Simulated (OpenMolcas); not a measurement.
# doublet [BF3]− at 6 levels

Wanted: a comparison of 6 runs (UB3LYP/6-31G*, U-r2SCAN/aug-cc-pVDZ, UB3LYP/aug-cc-pVDZ, UBLYP/aug-cc-pVDZ, UPBE0/aug-cc-pVDZ) of doublet [BF3]−. 

The results are computed with OpenMolcas 26.06.

**Experimental background.**

Boron trifluoride is a planar molecule of $D_{3h}$ symmetry. A compiled B–F distance, obtained from electron diffraction and infrared data, is $1.313$ Å [8].

Compiled vibrational fundamentals for the isotopologue $^{10}$BF$_3$ are $888\ \mathrm{cm^{-1}}$ for $\nu_1$ ($A_1'$), $718\ \mathrm{cm^{-1}}$ for $\nu_2$ ($A_2''$), $1505\ \mathrm{cm^{-1}}$ for $\nu_3$ ($E'$) and $482\ \mathrm{cm^{-1}}$ for $\nu_4$ ($E'$) [6]. In absolute terms the boron mass matters most for $\nu_3$, which lies some $50\ \mathrm{cm^{-1}}$ lower in the more abundant $^{11}$BF$_3$, whereas $\nu_1$ leaves the boron atom at rest and is almost unaffected. Compared with a static calculation, vibrational averaging lengthens the bond by a few thousandths of an ångström, and anharmonicity places the fundamentals about 1–2 % below the harmonic wavenumbers.

The compiled enthalpy of formation of the gas from the elements is $-271.082\ \mathrm{kcal\,mol^{-1}}$ at 0 K [1] and $-1135.95 \pm 0.8\ \mathrm{kJ\,mol^{-1}}$ at 298.15 K [2]. The standard molar entropy of the gas at 298.15 K is given as $254.12\ \mathrm{J\,mol^{-1}\,K^{-1}}$ [5].

Compiled ionisation energies from ultraviolet photoelectron spectroscopy cover four bands. The first, assigned to $1a_2'$, has an adiabatic energy of $15.57 \pm 0.02$ eV and a vertical energy of $15.95 \pm 0.02$ eV [4]. In the same order, the values are $16.30 \pm 0.01$ and $16.67 \pm 0.01$ eV for $1e''$, $16.92 \pm 0.01$ and $17.14 \pm 0.01$ eV for $3e'$, and $18.98 \pm 0.01$ and $19.13 \pm 0.02$ eV for $1a_2''$ [4]. The assignment of the first three bands is disputed: another study gives them to $3e'$, $1a_2'$ and $1e''$, in that order [4]. The gap between adiabatic and vertical energies narrows from $0.38$ eV in the first band to $0.15$ eV in the last.

Vacuum-ultraviolet absorption was measured with synchrotron radiation on gas enriched in $^{10}$B, at pressures up to 101 kPa; the uncertainty of $\pm 0.25$ nm on each peak reflects the spectrometer resolution [3]. The absorption in this range is very weak. Peaks occur at $137.88$, $139.41$ and $140.76$ nm in one band, and at $154.56$, $157.37$ and $159.95$ nm in a second [3]. A third band has peaks at $193.97$, $195.59$, $197.04$, $198.62$, $200.16$, $201.70$ and $203.37$ nm, tentatively read as a vibrational series of a transition that changes the molecular symmetry [3]. Neighbouring peaks in this band are about $0.05$ eV apart; if the reading is right, they mark vibronic levels, and no single one gives the vertical excitation energy. At shorter wavelengths, earlier work quoted in the same paper found its longest-wavelength distinctive feature at 95 nm, with a peak cross section of 45 Mb [3].

The compiled average dipole polarizability of the ground state is $3.31 \times 10^{-24}\ \mathrm{cm^3}$ [7]. This is well above the usual electronic polarizability, about $2.4 \times 10^{-24}\ \mathrm{cm^3}$, and is unsuited to comparison with a purely electronic result.

Compiled nuclear magnetic resonance data give a $^{19}$F shift of $-131$ ppm relative to CFCl$_3$, a $^{11}$B shift of $10$ ppm relative to Et$_2$O·BF$_3$, and a one-bond $^{11}$B–$^{19}$F coupling of $15$ Hz [9].

Sources

[1] a printed reference work, on thermochemical data of barium, beryllium, bismuth, boron compounds
[2] a printed reference work, on standard thermochemical values of elements and compounds
[3] "High-resolution, vacuum-ultraviolet absorption spectrum of boron trifluoride" (2014, arXiv:1410.4737)
[4] a printed reference work, on ultraviolet photoelectron ionization energies of small molecules
[5] a printed reference work, on thermodynamic functions of common elements and compounds
[6] a printed reference work, on vibrational frequencies of planar XY3 molecules and ions
[7] a printed reference work, on average electric dipole polarizabilities of molecules
[8] a printed reference work, on gas-phase structures of small inorganic molecules
[9] a printed reference work, on NMR chemical shifts and coupling constants of heteronuclei

This is context; the session makes no direct comparison.

## Step 1: The system as given

The species is [BF3]− (4 atoms), meant as a doublet with charge -1. SMILES of the parent species: `FB(F)F`. The coordinates come from a PBE0-D4/def2-TZVP relaxation. That shape belongs to the parent species and isn't relaxed for this state.

Bond lengths: F1–B2 1.311 Å, B2–F3 1.311 Å, B2–F4 1.311 Å. Angles: F1–B2–F3 120.0°, F1–B2–F4 120.0°, F3–B2–F4 120.0°.

## Step 2: The energy at UB3LYP/6-31G(d) (spherical functions) (run 1)

Input file test.input:

```
&GATEWAY
  BASLIB = $CurrDir
  COORD
  4
  angstrom
  F        0.543870       0.210740       1.174280
  B        0.000020       0.000000       0.000010
  F       -0.265170      -1.223510      -0.389620
  F       -0.278730       1.012770      -0.784660
  BASIS = 6-31Gs
  GROUP = NoSym

&SEWARD
  GRIDINPUT
  Grid=UltraFine
  End of Grid

&SCF
  UHF
  CHARGE = -1
  SPIN = 2
  KSDFT = B3LYP
  THRESHOLDS = 1e-10 1e-07 1e-07 1e-05
  PRORBITALS = 1 2
```

The basis set 6-31G* is read from a file made from the Basis Set Exchange's data (not shown).

Command:

```console
export MOLCAS_MEM=1860
pymolcas test.input > test.log
```

Output:

```text
--- Start Module: gateway ---
[...]
--- Stop Module: gateway /rc=_RC_ALL_IS_WELL_ ---
--- Start Module: seward ---
[...]
      Basis functions           56
--- Stop Module: seward /rc=_RC_ALL_IS_WELL_ ---
[...]
--- Start Module: scf ---
[...]
       Convergence after  17 Iterations
[...]
::    Total KS-DFT energy                            -324.3953303297
[...]
      Total spin, S                                     0.5007686203
[...]
      Total electronic charge=   33.000000
      Total            charge=   -1.000000
[...]
      Dipole Moment (debye):
      Origin of the operator (angstrom)=   -0.0000    0.0000    0.0000
                   X= -5.1517E-04               Y=  4.8663E-05               Z=  3.1254E-04           Total=  6.0453E-04
      Center of Charge (angstrom)
[...]
--- Stop Module: scf /rc=_RC_ALL_IS_WELL_ ---
[...]
```

It took 16 s on 1 thread of Arm Neoverse V1, shared host; peak memory 0.39 GiB.

## Step 3: The energy at UB3LYP/6-31G(d) (Cartesian functions) (run 2)

Input file coord.xyz:

```xyz
4

F      0.543870     0.210740     1.174280
B      0.000020     0.000000     0.000010
F     -0.265170    -1.223510    -0.389620
F     -0.278730     1.012770    -0.784660
```

Input file job.input:

```
&GATEWAY
  BasLib=$CurrDir
  Coord=coord.xyz
  Basis=6-31Gs
  Group=NoSym

&SEWARD
  GridInput
  Grid=UltraFine
  End of Grid

&SCF
  UHF
  Charge=-1
  Spin=2
  KSDFT=B3LYP
  Thresholds=1e-10 1e-07 1e-07 1e-05
  PrOrbitals=1
```

The basis set 6-31G* is read from a file made from the Basis Set Exchange's data (not shown).

Command:

```console
export MOLCAS_MEM=1860
pymolcas job.input > job.log
```

Output:

```text
--- Start Module: gateway ---
[...]
--- Stop Module: gateway /rc=_RC_ALL_IS_WELL_ ---
--- Start Module: seward ---
[...]
      Basis functions           60
--- Stop Module: seward /rc=_RC_ALL_IS_WELL_ ---
[...]
--- Start Module: scf ---
[...]
       Convergence after  16 Iterations
[...]
::    Total KS-DFT energy                            -324.4000392283
[...]
      Total spin, S                                     0.5007796532
[...]
      Total electronic charge=   33.000000
      Total            charge=   -1.000000
[...]
      Dipole Moment (debye):
      Origin of the operator (angstrom)=   -0.0000    0.0000    0.0000
                   X= -5.4836E-04               Y=  5.1063E-05               Z=  3.2748E-04           Total=  6.4074E-04
      Center of Charge (angstrom)
[...]
--- Stop Module: scf /rc=_RC_ALL_IS_WELL_ ---
[...]
```

Wall time 16 s (1 thread of Arm Neoverse V1, shared host); peak memory 0.39 GiB.

## Step 4: The energy at U-r2SCAN/aug-cc-pVDZ (run 3)

coord.xyz is that of step 3.

Input file calc.inp:

```
* BF3 Kohn-Sham DFT
>>> EXPORT MOLCAS_PRINT=2
&GATEWAY
BasLib = $CurrDir
Coord = coord.xyz
Basis = aug-cc-pVDZ
Group = NoSym
&SEWARD
GridInput
Grid=UltraFine
End of Grid
&SCF
UHF
Charge = -1
Spin = 2
KSDFT = 2
1.0 MGGA_X_R2SCAN
1.0 MGGA_C_R2SCAN
Thresholds = 1e-10 1e-07 1e-07 1e-05
PrOrbitals = 1 2
```

The basis set aug-cc-pVDZ is read from a file made from the Basis Set Exchange's data (not shown).

Command:

```console
export MOLCAS_MEM=1860
pymolcas calc.inp > calc.log
```

Output:

```text
--- Start Module: gateway ---
[...]
--- Stop Module: gateway /rc=_RC_ALL_IS_WELL_ ---
--- Start Module: seward ---
[...]
      Basis functions           92
--- Stop Module: seward /rc=_RC_ALL_IS_WELL_ ---
[...]
--- Start Module: scf ---
[...]
       Convergence after  18 Iterations
[...]
::    Total KS-DFT energy                            -324.4207868283
[...]
      Total spin, S                                     0.5001066404
[...]
      Total electronic charge=   33.000000
      Total            charge=   -1.000000
[...]
      Dipole Moment (debye):
      Origin of the operator (angstrom)=   -0.0000    0.0000    0.0000
                   X= -9.2783E-04               Y=  1.5940E-04               Z=  4.3495E-04           Total=  1.0370E-03
      Center of Charge (angstrom)
[...]
--- Stop Module: scf /rc=_RC_ALL_IS_WELL_ ---
[...]
```

Run time: 58 s. Hardware: 1 thread of Arm Neoverse V1, shared host; peak memory 0.51 GiB.

Runs 4 to 5 aren't shown in full; the table further down has their settings and results.

## Step 5: The energy at UPBE0/aug-cc-pVDZ (run 6)

Input file struct.xyz:

```xyz
4

F      0.543870     0.210740     1.174280
B      0.000020     0.000000     0.000010
F     -0.265170    -1.223510    -0.389620
F     -0.278730     1.012770    -0.784660
```

Input file run.inp:

```
* BF3 Kohn-Sham DFT
&GATEWAY
BasLib
$CurrDir
Coord
struct.xyz
Basis
aug-cc-pVDZ
Group
NoSym
&SEWARD
GridInput
Grid=UltraFine
End of Grid
&SCF
UHF
Charge
-1
Spin
2
KSDFT
PBE0
Thresholds
1e-10 1e-07 1e-07 1e-05
PrOrbitals
0
```

The basis set aug-cc-pVDZ is read from a file made from the Basis Set Exchange's data (not shown).

Command:

```console
export MOLCAS_MEM=1860
pymolcas run.inp > run.log
```

Output:

```text
--- Start Module: gateway ---
[...]
--- Stop Module: gateway /rc=_RC_ALL_IS_WELL_ ---
--- Start Module: seward ---
[...]
      Basis functions           92
--- Stop Module: seward /rc=_RC_ALL_IS_WELL_ ---
[...]
--- Start Module: scf ---
[...]
       Convergence after  18 Iterations
[...]
::    Total KS-DFT energy                            -324.2433425330
[...]
      Total spin, S                                     0.5000738460
[...]
      Total electronic charge=   33.000000
      Total            charge=   -1.000000
[...]
      Dipole Moment (debye):
      Origin of the operator (angstrom)=   -0.0000    0.0000    0.0000
                   X= -1.7010E-03               Y=  1.3751E-04               Z= -8.6154E-05           Total=  1.7087E-03
      Center of Charge (angstrom)
[...]
--- Stop Module: scf /rc=_RC_ALL_IS_WELL_ ---
[...]
```

Run time: 38 s. Hardware: 1 thread of Arm Neoverse V1, shared host; peak memory 0.51 GiB.

## Step 6: All runs side by side

| run | level | Cartesian functions | energy (Eh) | HOMO energy (eV) | LUMO energy (eV) | ⟨S²⟩ | wall time |
| --- | --- | --- | --- | --- | --- | --- | --- |
| 1 | UB3LYP/6-31G* (spherical functions) | no | -324.395330 | 7.34 | 10.03 | 0.752 | 16 s |
| 2 | UB3LYP/6-31G* (Cartesian functions) | yes | -324.400039 | 7.32 | 9.91 | 0.752 | 16 s |
| 3 | U-r2SCAN/aug-cc-pVDZ | no | -324.420787 | 2.33 | 2.71 | 0.750 | 58 s |
| 4 | UB3LYP/aug-cc-pVDZ | no | -324.567281 | 2.08 | 3.03 | 0.750 | 37 s |
| 5 | UBLYP/aug-cc-pVDZ | no | -324.530806 | 2.49 | 2.89 | 0.750 | 46 s |
| 6 | UPBE0/aug-cc-pVDZ | no | -324.243343 | 1.97 | 2.97 | 0.750 | 38 s |

## Step 7: Outcome

| quantity | value |
| --- | --- |
| run 6: total energy | -324.24334 Eh |
| run 6: HOMO energy (highest over α and β) | 1.97 eV |
| run 6: LUMO energy (lowest over α and β) | 2.97 eV |
| run 6: ⟨S²⟩ | 0.750 |

In words: Totals of different functionals can't be ranked against each other. In runs 1, 2, 3, 4, 5, 6 the HOMO lies above zero, so the outermost electron may be held by the basis alone. All runs together took 3.5 min, the longest 58 s.
